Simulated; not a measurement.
# Ge, Ge63 defect cell: relaxing cell and atoms, single point and relaxing the atoms, part 3 of 3

Aim: for Ge, Ge63 defect cell, 4 runs in a chain (relaxing cell and atoms, single point and relaxing the atoms).

DFT PBE, scalar-relativistic, plane waves, PAW. The steps go on from the part before.

### 5 Relaxing the atoms

It takes the final geometry of step 3: 1 atom is removed; 1 atom is set at new places.

input.yaml reads:

```yaml
crystal:
  lattice:
    - [11.5204676306, 0.0, 0.0]
    - [0.0, 11.5204676306, 0.0]
    - [0.0, 0.0, 11.5204676306]
  atoms:
    - { symbol: Ge, position: [0.0, 0.25, 0.25] }
    - { symbol: Ge, position: [0.0, 0.0, 0.5] }
    - { symbol: Ge, position: [0.25, 0.0, 0.25] }
    - { symbol: Ge, position: [0.5, 0.25, 0.25] }
    - { symbol: Ge, position: [0.75, 0.5, 0.25] }
    - { symbol: Ge, position: [0.0, 0.75, 0.25] }
    - { symbol: Ge, position: [0.5, 0.0, 0.5] }
    - { symbol: Ge, position: [0.75, 0.25, 0.5] }
    - { symbol: Ge, position: [0.0, 0.5, 0.5] }
    - { symbol: Ge, position: [0.75, 0.0, 0.75] }
    - { symbol: Ge, position: [0.0, 0.25, 0.75] }
    - { symbol: Ge, position: [0.0, 0.0, 0.0] }
    - { symbol: Ge, position: [0.25, 0.5, 0.25] }
    - { symbol: Ge, position: [0.5, 0.75, 0.25] }
    - { symbol: Ge, position: [0.25, 0.25, 0.5] }
    - { symbol: Ge, position: [0.5, 0.5, 0.5] }
    - { symbol: Ge, position: [0.75, 0.75, 0.5] }
    - { symbol: Ge, position: [0.25, 0.0, 0.75] }
    - { symbol: Ge, position: [0.5, 0.25, 0.75] }
    - { symbol: Ge, position: [0.75, 0.5, 0.75] }
    - { symbol: Ge, position: [0.0, 0.75, 0.75] }
    - { symbol: Ge, position: [0.5, 0.0, 0.0] }
    - { symbol: Ge, position: [0.75, 0.25, 0.0] }
    - { symbol: Ge, position: [0.0, 0.5, 0.0] }
    - { symbol: Ge, position: [0.25, 0.75, 0.5] }
    - { symbol: Ge, position: [0.25, 0.5, 0.75] }
    - { symbol: Ge, position: [0.5, 0.75, 0.75] }
    - { symbol: Ge, position: [0.25, 0.25, 0.0] }
    - { symbol: Ge, position: [0.5, 0.5, 0.0] }
    - { symbol: Ge, position: [0.75, 0.75, 0.0] }
    - { symbol: Ge, position: [0.25, 0.75, 0.0] }
    - { symbol: Ge, position: [0.625, 0.125, 0.125] }
    - { symbol: Ge, position: [0.875, 0.375, 0.125] }
    - { symbol: Ge, position: [0.875, 0.125, 0.375] }
    - { symbol: Ge, position: [0.125, 0.125, 0.125] }
    - { symbol: Ge, position: [0.375, 0.375, 0.125] }
    - { symbol: Ge, position: [0.625, 0.625, 0.125] }
    - { symbol: Ge, position: [0.875, 0.875, 0.125] }
    - { symbol: Ge, position: [0.375, 0.125, 0.375] }
    - { symbol: Ge, position: [0.625, 0.375, 0.375] }
    - { symbol: Ge, position: [0.875, 0.625, 0.375] }
    - { symbol: Ge, position: [0.625, 0.125, 0.625] }
    - { symbol: Ge, position: [0.875, 0.375, 0.625] }
    - { symbol: Ge, position: [0.875, 0.125, 0.875] }
    - { symbol: Ge, position: [0.125, 0.625, 0.125] }
    - { symbol: Ge, position: [0.375, 0.875, 0.125] }
    - { symbol: Ge, position: [0.125, 0.375, 0.375] }
    - { symbol: Ge, position: [0.375, 0.625, 0.375] }
    - { symbol: Ge, position: [0.625, 0.875, 0.375] }
    - { symbol: Ge, position: [0.125, 0.125, 0.625] }
    - { symbol: Ge, position: [0.375, 0.375, 0.625] }
    - { symbol: Ge, position: [0.625, 0.625, 0.625] }
    - { symbol: Ge, position: [0.875, 0.875, 0.625] }
    - { symbol: Ge, position: [0.375, 0.125, 0.875] }
    - { symbol: Ge, position: [0.625, 0.375, 0.875] }
    - { symbol: Ge, position: [0.875, 0.625, 0.875] }
    - { symbol: Ge, position: [0.125, 0.875, 0.375] }
    - { symbol: Ge, position: [0.125, 0.625, 0.625] }
    - { symbol: Ge, position: [0.375, 0.875, 0.625] }
    - { symbol: Ge, position: [0.125, 0.375, 0.875] }
    - { symbol: Ge, position: [0.375, 0.625, 0.875] }
    - { symbol: Ge, position: [0.5625, 0.9375, 0.9375] }
    - { symbol: Ge, position: [0.125, 0.875, 0.875] }
scf:
  occupations: { method: gaussian, width: 0.01 }
output:
  forces: true
  stress: false
  eigenvalues: true
hamiltonian:
  xc: pbe
kpoints:
  mp_grid: { grid: [2, 2, 2] }
relax:
  f_tol: 0.015
  adjacent_minimum: "off"
```

The run is started by

```console
dft run input.yaml --threads 4 --pin off --max-ram 14336MiB --backend cpu --events-out ev --progress --plain --runs-dir out
```

Standard output:

```text
Warning: RAYON_NUM_THREADS=4 ignored (pool sized by the plan → 4); use --threads N
Engine: dft, x86_64-unknown-linux-gnu
Pseudopotentials: kind: paw
Pseudopotential: Ge, paw, valence charge 14, recommended cutoff 420 eV (normal), Ge.paw
Functional definition: PBE
  parameter kappa = 0.804
  parameter beta = 0.06672455060314922
  exchange = pbe_x(kappa = kappa, mu = beta*pi^2/3)
  correlation = pbe_c(beta = beta)
Crystal: 63 atoms, lattice volume = 1529.010 Å³
Basis set: ecut = 420 eV, 29855 PW (Γ), exchange–correlation on 160×160×160 points (8 copies of the dense FFT grid, shifted against one another)
Bands: 530, of which v1, the nominal top of the filled ones, is band 441 counted from 1 (440 counted from 0)
Symmetry: 1 space group operations
Space group: P1 (ITA 1), of the structure as read, at distance tolerance 1.2e-4 Å
k-points: 8
Non-local potential: Ge, projectors of the file, l = 0: 2, l = 1: 2, l = 2: 3, l = 3: 1
PAW form: soft (Blöchl's): semilocal exchange-correlation on the pseudo side does not see the compensation charge
PAW one-centre angular grid: Ge, 590 points (default); XC on 64 Gauss nodes
Initial density: superposition of atomic densities (neutral atoms: chi_scale 0, normalization atom), corrected by the library's trained network
Initial wavefunctions: pseudopotential atomic-orbital guess
Functional: x = pbe(κ = 0.804, μ = 0.2195149727645171), c = pbe(β = 0.06672455060314922)
SCF iter   1: F=—  HF=-270540.641547 eV  |F-HF|=—  |Δ(HF+E_count)|=         —  Δρ=5.60e-3  dr2=7.32e-1  ethr=1.77e-3  ⟨swp⟩=5.0  Hψ=16668  notcnv=0  defer=128
preconditioner: auto → Resta (q_TF=auto, 2.489 Å⁻¹)  ε∞=2.6  [insulator: Δε(μ)=0.037 eV  Ē_g=22.171 eV  σ=0.010 eV  W_gap=0.99  n_scr=388 (ndim 8)  ℏωp=28.0 eV  f_vac=0.085  D(μ)=0.91/eV (n_scr^D=0)  ε∞_Penn≈2.6]
SCF iter   2: F=—  HF=-270540.548276 eV  |F-HF|=—  |Δ(HF+E_count)|=   9.33e-2  Δρ=2.50e-3  dr2=4.37e-1  ethr=8.30e-5  ⟨swp⟩=3.0  Hψ=8465  notcnv=0  defer=673
SCF iter   3: F=—  HF=-270540.521641 eV  |F-HF|=—  |Δ(HF+E_count)|=   2.66e-2  Δρ=1.75e-3  dr2=1.28e-1  ethr=4.96e-5  ⟨swp⟩=2.9  Hψ=7141  notcnv=0  defer=673
SCF iter   4: F=—  HF=-270540.523850 eV  |F-HF|=—  |Δ(HF+E_count)|=   2.21e-3  Δρ=1.05e-3  dr2=3.69e-2  ethr=1.45e-5  ⟨swp⟩=2.1  Hψ=7135  notcnv=0  defer=673
SCF iter   5: F=—  HF=-270540.526025 eV  |F-HF|=—  |Δ(HF+E_count)|=   2.17e-3  Δρ=6.42e-4  dr2=2.87e-2  ethr=4.18e-6  ⟨swp⟩=2.5  Hψ=7140  notcnv=0  defer=673
SCF iter   6: F=—  HF=-270540.524714 eV  |F-HF|=—  |Δ(HF+E_count)|=   1.31e-3  Δρ=2.33e-4  dr2=2.18e-3  ethr=3.26e-6  ⟨swp⟩=2.0  Hψ=7125  notcnv=0  defer=673
SCF iter   7: F=—  HF=-270540.528037 eV  |F-HF|=—  |Δ(HF+E_count)|=   3.32e-3  Δρ=9.43e-5  dr2=4.54e-4  ethr=2.48e-7  ⟨swp⟩=2.0  Hψ=7761  notcnv=0  defer=673
SCF iter   8: F=—  HF=-270540.528177 eV  |F-HF|=—  |Δ(HF+E_count)|=   1.40e-4  Δρ=4.04e-5  dr2=6.72e-5  ethr=5.14e-8  ⟨swp⟩=2.0  Hψ=4576  notcnv=0  defer=673
SCF iter   9: F=—  HF=-270540.528217 eV  |F-HF|=—  |Δ(HF+E_count)|=   4.03e-5  Δρ=1.75e-5  dr2=8.40e-6  ethr=7.62e-9  ⟨swp⟩=2.0  Hψ=7096  notcnv=0  defer=673
SCF iter  10: F=-270540.528224 eV  HF=-270540.528225 eV  |F-HF|=6.60e-7  |Δ(HF+E_count)|=   7.42e-6  Δρ=8.94e-6  dr2=3.16e-6  ethr=6.38e-10  ⟨swp⟩=12.2  Hψ=24613  notcnv=0
SCF 1 converged in 10 iterations: F = -270540.528224 eV  dr2 = 3.16e-6
relax step   1: F+E_penalty+E_count = -270540.52822408 eV  Δ(F+E_penalty+E_count) = +0.000e0 eV  max|allowed force component| = 8.318e1 eV/Å  Δτ_max = 0.0000 Å  (10 SCF iters, dr2 threshold 5.63e-6 eV, accepted)
[... from here on, the SCF cycles and remarks between the steps are left out, and one step in 2 is shown ...]
relax step   2: F+E_penalty+E_count = -270570.14811931 eV  Δ(F+E_penalty+E_count) = -2.962e1 eV  max|allowed force component| = 2.321e1 eV/Å  Δτ_max = 0.1949 Å  (7 SCF iters, dr2 threshold 1.00e-4 eV, accepted)
relax step   4: F+E_penalty+E_count = -270579.66600734 eV  Δ(F+E_penalty+E_count) = -2.894e0 eV  max|allowed force component| = 4.327e0 eV/Å  Δτ_max = 0.1941 Å  (6 SCF iters, dr2 threshold 1.00e-4 eV, accepted)
relax step   6: F+E_penalty+E_count = -270581.24565414 eV  Δ(F+E_penalty+E_count) = -4.789e-1 eV  max|allowed force component| = 1.014e0 eV/Å  Δτ_max = 0.2000 Å  (7 SCF iters, dr2 threshold 1.00e-4 eV, accepted)
relax step   8: F+E_penalty+E_count = -270581.41669791 eV  Δ(F+E_penalty+E_count) = -1.658e-3 eV  max|allowed force component| = 1.591e-1 eV/Å  Δτ_max = 0.0609 Å  (10 SCF iters, dr2 threshold 8.39e-7 eV, accepted)
relax step  10: F+E_penalty+E_count = -270581.42566186 eV  Δ(F+E_penalty+E_count) = -8.964e-3 eV  max|allowed force component| = 2.499e-2 eV/Å  Δτ_max = 0.0229 Å  (12 SCF iters, accepted)
relax step  11: F+E_penalty+E_count = -270581.42662934 eV  Δ(F+E_penalty+E_count) = -9.675e-4 eV  max|allowed force component| = 1.147e-2 eV/Å  Δτ_max = 0.0122 Å  (9 SCF iters, accepted)
SCF converged after 9 iterations
Free energy (F): -270581.426629 eV
Harris-Foulkes:  -270581.426629 eV  (|F-HF|=2.26e-8)
Internal energy: -270581.425219 eV  (E = F + TS)
E sigma→0 (E₀):  -270581.425924 eV
Entropy (-TS):   -0.001410 eV (-0.022 meV/atom)
Fermi energy:    7.477948 eV
--- Per-component energies (eV) ---
  E_band       = -10096.612374
  E_kinetic    = 6969.526238
  E_local      = -158743.097021  (includes V_loc(G=0)·N_el)
  E_nonlocal   = 26329.603370
  E_hartree    = 69521.414717
  E_xc         = -4737.212634
  E_vxc        = -4037.297151  (∫ρ·V_xc dr)
  E_paw        = -127220.798942  (= ΣΔE_a)
  E_vpaw       = -19658.197117  (= ΣTr[D̂ρ^β])
  E_aug_tail   = 0.022709  (compensation charges beyond the density's cutoff)
  E_ewald      = -82700.883657
  E_smearing   = -0.001410  (= −TS)
  E_closure    = -0.000000  (closes the sum)
  Σ components = -270581.426629   (vs F -270581.426629, Δ=0.00e0)
--- Forces (eV/Å), atoms counted from 1 ---
  atom   1  Ge     0.00135637     0.00185947    -0.00149760
  atom   2  Ge    -0.00127786    -0.00545941    -0.00267714
  atom   3  Ge     0.00099150     0.00142486    -0.00008628
  atom   4  Ge     0.00046293     0.00225063     0.00139661
  atom   5  Ge    -0.00096970     0.00271764    -0.00043828
  atom   6  Ge    -0.00314114     0.00404183    -0.00211043
  atom   7  Ge    -0.00002815    -0.00224972     0.00043337
  atom   8  Ge    -0.00378710     0.00017901    -0.00108500
  atom   9  Ge    -0.00305801     0.00321063     0.00027170
  atom  10  Ge    -0.00014757     0.00061926     0.00005302
  atom  11  Ge    -0.00380511     0.00085519     0.00379705
  atom  12  Ge     0.00124536    -0.00191422    -0.00218773
  atom  13  Ge    -0.00100466    -0.00025600     0.00012315
  atom  14  Ge     0.00051714    -0.00054815    -0.00028042
  atom  15  Ge    -0.00022011     0.00301573    -0.00209654
  atom  16  Ge    -0.00048571    -0.00022799     0.00005570
  atom  17  Ge    -0.00226193     0.00114880    -0.00145651
  atom  18  Ge     0.00187810    -0.01147157     0.00011892
  atom  19  Ge     0.00436757     0.00001957    -0.00258130
  atom  20  Ge     0.00192655    -0.00305495    -0.00034246
  atom  21  Ge     0.00278514     0.00014244     0.00005692
  atom  22  Ge     0.00398298    -0.00749602     0.00037494
  atom  23  Ge     0.00089518     0.00004108     0.00072401
  atom  24  Ge    -0.00009928     0.00068410    -0.00112751
  atom  25  Ge     0.00070503     0.00447538     0.00315947
  atom  26  Ge     0.00102435     0.00164805     0.00217773
  atom  27  Ge     0.00087830     0.00180360     0.00088039
  atom  28  Ge    -0.00084801     0.00138517     0.00280143
  atom  29  Ge     0.00086118     0.00173752     0.00051797
  atom  30  Ge     0.00131993     0.00077004    -0.00111862
  atom  31  Ge     0.00100436     0.00124224    -0.00341687
  atom  32  Ge     0.00274981     0.00366828    -0.00160334
  atom  33  Ge    -0.00202809    -0.00104999     0.00200968
  atom  34  Ge    -0.00475654     0.00674618     0.00350837
  atom  35  Ge    -0.00169181    -0.00127209    -0.00115369
  atom  36  Ge     0.00304954    -0.00355298    -0.00262105
  atom  37  Ge    -0.00097527    -0.00215077    -0.00102941
  atom  38  Ge     0.00036689     0.00182348     0.00469833
  atom  39  Ge     0.00035536    -0.00363875    -0.00041837
  atom  40  Ge     0.00360040    -0.00136439    -0.00222976
  atom  41  Ge     0.00333984    -0.00212399     0.00182445
  atom  42  Ge    -0.00125016    -0.00069729     0.00013993
  atom  43  Ge     0.00342689     0.00149904    -0.00248082
  atom  44  Ge     0.00289752    -0.00072006    -0.00078304
  atom  45  Ge     0.00201074    -0.00133199     0.00273131
  atom  46  Ge    -0.00097407     0.00005563     0.00287993
  atom  47  Ge    -0.00204778    -0.00230552     0.00206037
  atom  48  Ge    -0.00253777    -0.00012140    -0.00159654
  atom  49  Ge     0.00357380     0.00537754     0.00195129
  atom  50  Ge    -0.00012338     0.00180669    -0.00040885
  atom  51  Ge    -0.00201245    -0.00041073     0.00054593
  atom  52  Ge     0.00154153     0.00167201     0.00342677
  atom  53  Ge    -0.00207474     0.00028233     0.00179611
  atom  54  Ge    -0.00358452     0.00314105    -0.00074487
  atom  55  Ge    -0.00098626    -0.00032039     0.00256209
  atom  56  Ge    -0.00317859     0.00118433    -0.00112715
  atom  57  Ge    -0.00034279    -0.00214200    -0.00103242
  atom  58  Ge    -0.00095345    -0.00256376    -0.00140603
  atom  59  Ge    -0.00228667    -0.00046908    -0.00288182
  atom  60  Ge     0.00234234    -0.00043775    -0.00286855
  atom  61  Ge    -0.00315354    -0.00251657     0.00005828
  atom  62  Ge     0.00094627    -0.00164360    -0.00118731
  atom  63  Ge    -0.00031610     0.00097367     0.00093886
  max |Σ_I F_I| component: 8.64e-6 eV/Å
--- Band table (eV; the first three rows and the last of 8) ---
[... 4 lines left out ...]
--- Relaxed structure (11 steps of the walk, 10 accepted, 0 SCFs on fresh bases) ---
  F+E_penalty+E_count = -270581.42662934 eV   max|allowed force component| = 1.147e-2 eV/Å
  atoms:
    - { symbol: Ge, position: [-0.004606854323717119, 0.2469090125707167, 0.25202747997135116] }
    - { symbol: Ge, position: [-0.004519582833067108, 0.0020944634523170397, 0.4970314221041187] }
    - { symbol: Ge, position: [0.24901519662750657, 0.0009687375630089344, 0.25100844898852437] }
    - { symbol: Ge, position: [0.5025937792060169, 0.2469550629929666, 0.2499611568597841] }
    - { symbol: Ge, position: [0.7490013147101976, 0.5008362956817195, 0.2510143612380854] }
    - { symbol: Ge, position: [-0.004469398487753092, 0.7548973364422787, 0.25024827722930026] }
    - { symbol: Ge, position: [0.5025790847629232, 0.00021520471343577916, 0.4970132368058658] }
    - { symbol: Ge, position: [0.7508305998037271, 0.2454801650832591, 0.4954931340875326] }
    - { symbol: Ge, position: [-0.0018318118482936283, 0.501139913097695, 0.5005017878575168] }
    - { symbol: Ge, position: [0.7490003481646875, 0.0009720748026472894, 0.7509886137148508] }
    - { symbol: Ge, position: [-0.0018993258785533933, 0.2504992571509073, 0.7511985941874934] }
    - { symbol: Ge, position: [-0.004552652038828835, 0.00025400233247899483, 0.004991534417831679] }
    - { symbol: Ge, position: [0.24899999387886146, 0.5010687287610257, 0.25100227063503167] }
    - { symbol: Ge, position: [0.5024794493800697, 0.75492019176419, 0.25177611528162747] }
    - { symbol: Ge, position: [0.2487440041238111, 0.25081984281656106, 0.500796144005575] }
    - { symbol: Ge, position: [0.4999468046209909, 0.5007298556920982, 0.5004284465395107] }
    - { symbol: Ge, position: [0.747551623676816, 0.7562798396577971, 0.49569748454679696] }
    - { symbol: Ge, position: [0.24898110103559276, 0.0012480560143464897, 0.7510113837454659] }
    - { symbol: Ge, position: [0.4999059399725123, 0.25049469599696933, 0.7507540287239518] }
    - { symbol: Ge, position: [0.748966731800786, 0.501067541459606, 0.7509825101341394] }
    - { symbol: Ge, position: [-0.0019119609318088105, 0.7515838588447141, 0.7507911364762094] }
    - { symbol: Ge, position: [0.5025435906242434, 0.0021302061008912, 0.0050059864365854705] }
    - { symbol: Ge, position: [0.7472734508360733, 0.24559280770000683, 0.00639939973527393] }
    - { symbol: Ge, position: [-0.0019187834675784433, 0.5007421898485601, 0.0015934273629097985] }
    - { symbol: Ge, position: [0.24934018297133265, 0.7511939368464668, 0.5008062777377217] }
    - { symbol: Ge, position: [0.24899075891204248, 0.5010002277176971, 0.7510006851457921] }
    - { symbol: Ge, position: [0.4998882653766219, 0.7515812621114151, 0.7511845696114237] }
    - { symbol: Ge, position: [0.24931625917509392, 0.2508310613811419, 0.0011704696491167843] }
    - { symbol: Ge, position: [0.4998729516873026, 0.501188551700235, 0.0015123855158747004] }
    - { symbol: Ge, position: [0.7504478718814693, 0.756265648950755, 0.006269254654081928] }
    - { symbol: Ge, position: [0.24868778511595427, 0.7512400465862301, 0.0011808039303990968] }
    - { symbol: Ge, position: [0.6364848397351677, 0.11030988427920002, 0.1416358170770565] }
    - { symbol: Ge, position: [0.873521337124644, 0.3743983474143893, 0.12641363492584912] }
    - { symbol: Ge, position: [0.8615449953638868, 0.11009360209362734, 0.3602144094245604] }
    - { symbol: Ge, position: [0.12346434181084268, 0.12608848698126002, 0.12604983576089762] }
    - { symbol: Ge, position: [0.37524135398770886, 0.3751714984248558, 0.12534428441309778] }
    - { symbol: Ge, position: [0.6245206205256124, 0.6273846408590319, 0.1264493407543858] }
    - { symbol: Ge, position: [0.8618933806877569, 0.8910921363228019, 0.1411503631193501] }
    - { symbol: Ge, position: [0.37460433258816433, 0.126087144833882, 0.37595784188219744] }
    - { symbol: Ge, position: [0.6244985389400284, 0.37436741493944975, 0.37561335983307503] }
    - { symbol: Ge, position: [0.8734881430847599, 0.6273560794539491, 0.37557452414788156] }
    - { symbol: Ge, position: [0.6246173010176479, 0.12565432595992646, 0.624484220855909] }
    - { symbol: Ge, position: [0.8742850997683917, 0.37435078352023976, 0.6243707547311491] }
    - { symbol: Ge, position: [0.8734084451363343, 0.1256496841468207, 0.8774712672276633] }
    - { symbol: Ge, position: [0.12269182095023966, 0.6269322954096958, 0.12526929322614755] }
    - { symbol: Ge, position: [0.3746042367138392, 0.8760585400334124, 0.1258804587696592] }
    - { symbol: Ge, position: [0.12275265406899238, 0.3751149180667507, 0.3766366395975111] }
    - { symbol: Ge, position: [0.37534331809903093, 0.6268890466179061, 0.37671399643672615] }
    - { symbol: Ge, position: [0.6361055302152374, 0.8910825818374017, 0.360742706280627] }
    - { symbol: Ge, position: [0.12270913719944362, 0.12677367041482449, 0.6250950971846262] }
    - { symbol: Ge, position: [0.37418438806924365, 0.37610058953390973, 0.6260608617705425] }
    - { symbol: Ge, position: [0.6236090430119102, 0.6276562203672797, 0.62430609830655] }
    - { symbol: Ge, position: [0.8735892599740993, 0.8764950294918757, 0.6244793531896125] }
    - { symbol: Ge, position: [0.3753556544881968, 0.1267474656008335, 0.876896467395496] }
    - { symbol: Ge, position: [0.6236585276653777, 0.3743902376234464, 0.8775970211766028] }
    - { symbol: Ge, position: [0.8744079222156664, 0.6276205697894286, 0.8776467000512559] }
    - { symbol: Ge, position: [0.1234303702444186, 0.8760573137819359, 0.3761182541747119] }
    - { symbol: Ge, position: [0.12384961357032895, 0.6259770089049866, 0.6260937941595621] }
    - { symbol: Ge, position: [0.37527505731556204, 0.8754169451146128, 0.6251537997549145] }
    - { symbol: Ge, position: [0.12380423423572709, 0.3760876404921426, 0.875959202782079] }
    - { symbol: Ge, position: [0.37418884216736337, 0.6259768487073968, 0.8759121473797032] }
    - { symbol: Ge, position: [0.6244059270816701, 0.876520250154478, 0.8775056853933592] }
    - { symbol: Ge, position: [0.12271501440767131, 0.8753987229941066, 0.8768619414874963] }
```

Wall time 17 min (4 threads of Intel Xeon 6975P-C (Granite Rapids), shared host); peak memory 9.7 GiB.

Step by step:

```csv
step,E - E(step 1) (eV/cell),largest force component (eV/Å)
1,0.0000,83.1759
2,-29.6199,23.2095
3,-36.2434,10.1799
4,-39.1378,4.3269
5,-40.2386,1.8428
6,-40.7174,1.0138
7,-40.8868,0.1159
8,-40.8885,0.1591
9,-40.8282,0.2598
10,-40.8974,0.0250
11,-40.8984,0.0115
```

Step 1 is the start. Step 9 was tried and not accepted.

### 6 Results

This closing draws on all 3 parts.

| step | system | set | k mesh | energy above the lowest (eV) | gap on the mesh (eV) | time |
| --- | --- | --- | --- | --- | --- | --- |
| 2 | Ge | A | 10×10×10 | n/a | 0.00 | 2 s |
| 3 | Ge | B | 2×2×2 | n/a | 0.00 | 36 s |
| 4 | Ge63 defect cell | C | 2×2×2 | 0.000 | 0.00 | 9 min |
| 5 | Ge63 defect cell | C | 2×2×2 | 0.000 | 0.00 | 17 min |

Energies compare only among runs of one formula, size, charge, level and basis; each such set counts from its lowest member. The letters name the sets, whose settings differ as the inputs show.

```
                           quantity                                                                      value
relaxed cell, step 2 (conventional)  a = 5.760 Å, b = 5.760 Å, c = 5.760 Å, α = 90.00°, β = 90.00°, γ = 90.00°
```

**Reading.** A measured lattice constant a of Ge is 5.6578 Å (quoted in “Tuning superconductivity in nanosecond laser annealed boron doped Si1-xGex epilayers”, 2024, arxiv:2404.02748); the calculated 5.760 Å misses it by +1.8 %. 2 values of this kind are on record in papers (5.6578 to 5.658 Å); this one was drawn at random among those near their median. That is the cell relaxed with PBE, without thermal expansion or zero-point motion. Ge is measured to have a gap, so the metal found with PBE is a failure of that level.
